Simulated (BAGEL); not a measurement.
# CH4S (methanethiol): levels of theory compared

We compute a comparison of 4 runs (B3LYP/6-31G*, B3LYP/cc-pVTZ, PBE0/cc-pVTZ, RI-MP2/cc-pVTZ) of CH4S (methanethiol). 

The results are computed with BAGEL 1.2.2.

3 further runs of the same task are left out: 2 that didn't finish, 1 set aside as unsound or not needed.

**Experimental background.**

The best-established values are the rotational constants of the main isotopologue, CH₃³²SH, from a global fit to the torsional states vₜ = 0, 1 and 2: A = 3.4279249 ± 0.0000017, B = 0.4320294 ± 0.0000032 and C = 0.4132203 ± 0.0000021 cm⁻¹ [1]. The work includes millimetre and submillimetre spectra of the gas, taken at room temperature and 20–40 µbar [1]. The constants belong to the rho-axis system, so calculated principal-axis values of A and B must be transformed before comparison; C is unaffected by that rotation.

The same fit gives the threefold term of the methyl torsional barrier as V₃ = 441.69136 ± 0.00024 cm⁻¹, and an earlier fit printed beside it is lower by about 0.25 cm⁻¹ [1]. A compiled value is 443.029 ± 0.07 cm⁻¹ [2]. These differences exceed the fitting errors, perhaps because V₃ depends on the other terms in the torsional model.

Reference works give a first ionisation potential of 9.440 ± 0.005 eV [3], a proton affinity of 773.4 kJ/mol [6] and a total dipole moment of 1.52 D [7]. The standard enthalpy of formation of the gas is listed as −22.34 [4] and −22.3 kJ/mol [5], which agree within rounding. Relative to a static calculation, zero-point motion lowers the proton affinity by roughly 20 kJ/mol and normally leaves B and C slightly below their equilibrium values.

The compiled bond lengths are old microwave results: C–S 1.8170 ± 0.0002 Å and S–H 1.3298 ± 0.004 Å [9]. The narrow C–S uncertainty does not cover the difference between effective and equilibrium structures. The C–H length of 1.1045 ± 0.002 Å [9] is doubtful, being longer than is usual for a methyl C–H bond. Also doubtful for the free molecule is the methyl proton shift of 2.00 ppm [8], since such shifts are commonly tabulated for solutions.

Sources

[1] "Rotational spectroscopy of methyl mercaptan CH$_3$$^{32}$SH at millimeter and submillimeter wavelengths" (2019, arXiv:1908.07790)
[2] a printed reference work, on internal rotation barriers of small gas-phase molecules
[3] a printed reference work, on ionization potentials of molecular species
[4] a printed reference work, on thermodynamic data of sulfur compounds
[5] a printed reference work, on standard thermodynamic properties of carbon compounds
[6] a printed reference work, on gas-phase proton affinities of small molecules
[7] a printed reference work, on selected electric dipole moments of small molecules
[8] a printed reference work, on organic acidities, proton shifts and infrared bands
[9] a printed reference work, on bond lengths and angles of small carbon compounds

This is context; the session makes no direct comparison.

### 1 The system as given

CH4S has 6 atoms, charge 0, and is taken as a singlet. As SMILES, `CS`. Geometry: relaxed at PBE0-D4/def2-TZVP.

Bond lengths: C1–S2 1.806 Å, C1–H3 1.089 Å, C1–H4 1.090 Å, C1–H5 1.089 Å, S2–H6 1.342 Å. Angles: C1–S2–H6 97.1°, S2–C1–H3 111.5°, S2–C1–H4 106.2°, S2–C1–H5 111.5°, H3–C1–H4 108.6°, H3–C1–H5 110.3°, H4–C1–H5 108.6°.

### 2 A single-point energy at B3LYP/6-31G(d) (density fitting with cc-pvqz-jkfit, spherical functions) (run 1)

Input file calc.json:

```json
{ "bagel" : [

{
  "title" : "molecule",
  "basis" : "6-31gs.json",
  "df_basis" : "cc-pvqz-jkfit",
  "angstrom" : "true",
  "geometry" : [
    { "atom" : "C", "xyz" : [   -0.144730,   -0.282510,   -0.375110 ] },
    { "atom" : "S", "xyz" : [    0.565000,    0.041950,    1.253720 ] },
    { "atom" : "H", "xyz" : [   -1.183620,    0.040360,   -0.430010 ] },
    { "atom" : "H", "xyz" : [   -0.109440,   -1.363350,   -0.511920 ] },
    { "atom" : "H", "xyz" : [    0.439040,    0.186520,   -1.166170 ] },
    { "atom" : "H", "xyz" : [    0.433740,    1.377050,    1.229490 ] }
  ]
},
{
  "title" : "ks",
  "xc_func" : "b3lyp"
},
{
  "title" : "print",
  "file" : "orbitals.molden",
  "orbitals" : "true"
}

]}
```

The basis set 6-31G* is read from a file made from the Basis Set Exchange's data (not shown).

Run with:

```console
$ BAGEL_NUM_THREADS=1 BAGEL calc.json > calc.out
```

The program printed:

```text
* using 1 threads per process

  ===============================================================
  ===============================================================

  *** Geometry ***

[... 19 lines left out ...]
    * Removing 9322 points whose weight is below 1.00e-10
[... 2 lines left out ...]
  === Nuclear Repulsion ===
    56.5351497599

       - DIIS with orbital gradients will be used.

  === KS iteration (b3lyp / 6-31gs.json) ===
      0       -417.42340592          0.20450892           0.10
      1       -419.42812329          0.20709538           0.08
      2       -416.43576766          0.16781603           0.07
[... 13 lines of this table left out ...]
     16       -438.69435590          0.00000001           0.07
    * SCF iteration converged.

    * Permanent dipole moment:
           (    0.279723,    -0.242420,     0.568421) a.u.

    * METHOD: KS                                   1.47

    * METHOD: PRINT                                0.00

  ===============================================================
```

It took 1.8 s on 1 thread of Arm Neoverse V2, shared host; peak memory 0.18 GiB.

### 3 The energy at B3LYP/cc-pVTZ (density fitting with cc-pvqz-jkfit) (run 2)

Input file calc.json:

```json
{ "bagel" : [

{
  "title" : "molecule",
  "basis" : "cc-pvtz.json",
  "df_basis" : "cc-pvqz-jkfit",
  "angstrom" : true,
  "geometry" : [
    { "atom" : "C", "xyz" : [      -0.144730,      -0.282510,      -0.375110 ] },
    { "atom" : "S", "xyz" : [       0.565000,       0.041950,       1.253720 ] },
    { "atom" : "H", "xyz" : [      -1.183620,       0.040360,      -0.430010 ] },
    { "atom" : "H", "xyz" : [      -0.109440,      -1.363350,      -0.511920 ] },
    { "atom" : "H", "xyz" : [       0.439040,       0.186520,      -1.166170 ] },
    { "atom" : "H", "xyz" : [       0.433740,       1.377050,       1.229490 ] }
  ]
},

{
  "title" : "ks",
  "xc_func" : "b3lyp"
},

{
  "title" : "print",
  "file" : "orbitals.molden",
  "orbitals" : true
}

]}
```

The basis set cc-pVTZ is read from a file made from the Basis Set Exchange's data (not shown).

Run with:

```console
$ BAGEL_NUM_THREADS=1 BAGEL calc.json > calc.out
```

The program printed:

```text
* using 1 threads per process

  ===============================================================
  ===============================================================

  *** Geometry ***

[... 19 lines left out ...]
    * Removing 9322 points whose weight is below 1.00e-10
[... 2 lines left out ...]
  === Nuclear Repulsion ===
    56.5351497599

       - DIIS with orbital gradients will be used.

  === KS iteration (b3lyp / cc-pvtz.json) ===
      0       -391.75910237          0.09766075           0.27
      1       -317.11441730          0.24361667           0.26
      2       -393.81791635          0.09588240           0.26
[... 18 lines of this table left out ...]
     21       -438.75553714          0.00000000           0.26
    * SCF iteration converged.

    * Permanent dipole moment:
           (    0.251087,    -0.180621,     0.517570) a.u.

    * METHOD: KS                                   6.17

    * METHOD: PRINT                                0.02

  ===============================================================
```

It took 6.6 s on 1 thread of Arm Neoverse V2, shared host; peak memory 0.46 GiB.

Run 3 isn't shown in full; the table further down has it.

### 4 A single-point energy at RI-MP2/cc-pVTZ (density fitting with cc-pvqz-jkfit) (run 4)

Input file job.json:

```json
{ "bagel": [

{
  "title": "molecule",
  "basis": "cc-pvtz.json",
  "df_basis": "cc-pvqz-jkfit",
  "angstrom": true,
  "geometry": [
    { "atom": "C", "xyz": [      -0.144730,      -0.282510,      -0.375110 ] },
    { "atom": "S", "xyz": [       0.565000,       0.041950,       1.253720 ] },
    { "atom": "H", "xyz": [      -1.183620,       0.040360,      -0.430010 ] },
    { "atom": "H", "xyz": [      -0.109440,      -1.363350,      -0.511920 ] },
    { "atom": "H", "xyz": [       0.439040,       0.186520,      -1.166170 ] },
    { "atom": "H", "xyz": [       0.433740,       1.377050,       1.229490 ] }
  ]
},

{
  "title": "hf"
},

{
  "title": "mp2",
  "ncore": 6
}

]}
```

The basis set cc-pVTZ is read from a file made from the Basis Set Exchange's data (not shown).

Run with:

```console
$ BAGEL_NUM_THREADS=1 BAGEL job.json > job.out
```

The program printed:

```text
* using 1 threads per process

  ===============================================================
  ===============================================================

  *** Geometry ***

[... 30 lines left out ...]
    * SCF iteration converged.
[... 1 line left out ...]
    * Permanent dipole moment:
[... 2 lines left out ...]
    * METHOD: HF                                   0.73

  *** RHF ***

  === Nuclear Repulsion ===
    56.5351497599

      * DIIS with orbital gradients will be used.

  === RHF iteration (cc-pvtz.json) ===
      0       -437.75639171          0.00000000           0.04
    * SCF iteration converged.

    * Permanent dipole moment:
           (    0.269577,    -0.197891,     0.554914) a.u.

  === DF-MP2 calculation ===

    * freezing 6 orbitals
    * 3-index integral transformation done
    * assembly done

      MP2 correlation energy:   -0.3633528176      0.03

      MP2 total energy:       -438.1197445308

    * METHOD: MP2                                  0.13

  ===============================================================
```

Wall time 1.2 s (1 thread of Arm Neoverse V2, shared host); peak memory 0.13 GiB.

### 5 The series

| run | level | frozen core orbitals | energy (Eh) | dipole moment (D) | HOMO energy (eV) | LUMO energy (eV) | wall time |
| --- | --- | --- | --- | --- | --- | --- | --- |
| 1 | B3LYP/6-31G* (density fitting with cc-pvqz-jkfit, spherical functions) | – | -438.694356 | 1.72 | -6.41 | 0.86 | 1.8 s |
| 2 | B3LYP/cc-pVTZ (density fitting with cc-pvqz-jkfit) | – | -438.755537 | 1.53 | -6.54 | 0.23 | 6.6 s |
| 3 | PBE0/cc-pVTZ (density fitting with cc-pvqz-jkfit) | – | -438.540840 | 1.58 | -6.78 | 0.54 | 6.6 s |
| 4 | RI-MP2/cc-pVTZ (density fitting with cc-pvqz-jkfit) | 6 | -438.119745 | – | – | – | 1.2 s |

### 6 Summary of results

| quantity | value |
| --- | --- |
| run 4: total energy | -438.11974 Eh |
| run 4: correlation energy (6 core orbitals frozen) | -363.4 mEh |

In words: Over runs 1, 2, 3 the dipole moment (its size) runs from 1.53 D (B3LYP/cc-pVTZ) to 1.72 D (B3LYP/6-31G*). Over runs 1, 2, 3 the HOMO–LUMO gap runs from 6.77 eV (B3LYP/cc-pVTZ) to 7.32 eV (PBE0/cc-pVTZ). Totals of different functionals can't be ranked against each other. All runs together took 16 s, the longest 6.6 s.
